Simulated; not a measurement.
# HCl: energies up the ladder

Aim: energies up the ladder, for HCl, with the cost of each level.

Method: the levels named in each step.

**1. The structure to begin with**

Bond lengths: Cl1–H2 1.277 Å.

Structure file:

```xyz
2

Cl    0.0000    0.0000    0.0000
H     0.0000    0.0000    1.2772
```

**2. A rough first relaxation, PBE-D4/def2-SVP**

input.yaml

```yaml
crystal:
  periodic: [false, false, false]
  atoms:
    - { symbol: Cl, position_ang: [0.0, 0.0, 0.0] }
    - { symbol: H, position_ang: [0.0, 0.0, 1.27717] }
basis:
  gaussian: { orbitals: def2-SVP }
hamiltonian:
  xc: pbe
  dispersion: d4
relax:
  f_tol: 0.03
  max_steps: 200
```

The run is started by

```
$ dft run input.yaml --threads 2 --pin off --max-ram 5120MiB --backend cpu --events-out ev --progress --plain --runs-dir out
```

Further steps of the session: Relaxation, PBE0-D4/def2-TZVPP; Frequencies, PBE0-D4/def2-TZVPP; Single point, PBE-D4/def2-TZVPP; Single point, r2SCAN-D4/def2-TZVPP; Single point, B3LYP-D4/def2-TZVPP; Single point, wB97M-V/def2-TZVPP; Single point, B2PLYP/def2-TZVPP; Single point, LDA/def2-TZVPP; Single point, PBE0-D4/def2-SVP; Single point, PBE-D4/def2-SVP; Single point, CCSD(T)/def2-TZVPP; Single point, CCSD(T)/def2-QZVPP; The cation of multiplicity 2 at the same geometry, PBE0-D4/def2-TZVPP; The cation of multiplicity 2 at the same geometry, PBE-D4/def2-TZVPP; The cation of multiplicity 2 at the same geometry, r2SCAN-D4/def2-TZVPP; The cation of multiplicity 2 at the same geometry, B3LYP-D4/def2-TZVPP; The cation of multiplicity 2 at the same geometry, wB97M-V/def2-TZVPP; The cation of multiplicity 2 at the same geometry, B2PLYP/def2-TZVPP; The cation of multiplicity 2 at the same geometry, CCSD(T)/def2-TZVPP; The cation of multiplicity 2 at the same geometry, CCSD(T)/def2-QZVPP.

**Question.** What will these runs give? Wanted: Cl1–H2 at PBE0-D4/def2-TZVPP; frequencies at PBE0-D4/def2-TZVPP; vertical ionisation energy, CCSD(T)/CBS.

The runs gave:

| quantity | value |
| --- | --- |
| Cl1–H2 at PBE0-D4/def2-TZVPP | 1.278 Å |
| frequencies at PBE0-D4/def2-TZVPP | 3001 cm⁻¹ |
| vertical ionisation energy, CCSD(T)/CBS | 12.847 eV |

The geometry at PBE0-D4/def2-TZVPP gives a rotational constant B of 10.537 cm⁻¹ for the commonest isotopes; measured is 10.59 cm⁻¹ (a printed reference work, textbook), a miss of -0.5 %. Measured dipole moment of ClH: 1.1086 D (quoted in “Submillimeter absorption from SH+, a new widespread interstellar radical, 13CH+ and HCl”, 2010, arxiv:1009.2825). This calculation gives 1.21 D (+8.9 %). 3 values of this kind are on record in papers (1.093 to 1.1086 D); this one was drawn at random among those near their median, those with a stated uncertainty first. That is PBE0-D4/def2-TZVPP. No mode is imaginary, so the geometry is a minimum. Against the measured frequency of ClH, 2906.25 cm⁻¹ (“Vibration-Rotation Structure in Absorption Bands for the Calibration of Spectrometers From 2 to 16 Microns”, 1960, pmc:5287025), the calculated 3001 cm⁻¹ is off by +3.3 %. 2 values of this kind are on record in papers (2904.12 to 2906.25 cm⁻¹); this one was drawn at random among those near their median, those with a stated uncertainty first. The calculated value is harmonic. For the vertical ionisation energy, B3LYP-D4/def2-TZVPP comes nearest to CCSD(T)/CBS (-0.09 eV) and CCSD(T)/def2-TZVPP is farthest (-0.26 eV). A measured ionisation energy of ClH is 12.74 eV (NIST CCCBDB values in ase.data.cccbdb_ip); the calculated 12.85 eV misses it by +0.11 eV. The calculated value is vertical, without zero-point energy; a measured adiabatic one lies lower.

**Sources of the measured values.**

From a printed reference work, textbook, for the gas of ClH: rotational constant 10.59 cm⁻¹.

“Submillimeter absorption from SH+, a new widespread interstellar radical, 13CH+ and HCl”, 2010, arxiv:1009.2825 quotes, for the gas of ClH: dipole moment 1.1086 ± 0.0003 D.

“Vibration-Rotation Structure in Absorption Bands for the Calibration of Spectrometers From 2 to 16 Microns”, 1960, pmc:5287025 reports, for the gas of ClH: vibrational band 2906.25 ± 0.03 cm⁻¹.

From NIST CCCBDB values in ase.data.cccbdb_ip, for the gas of ClH: ionisation energy 12.74 eV (adiabatic).

Cost: 8 of the runs behind this (inputs of 2 atoms) took 0.94 to 7 s of wall time each (median 1.5 s), on 2 threads of Intel Xeon at 2.5 GHz (Skylake/Cascade Lake). The hosts were shared, so the times are rough. The program was a development build.
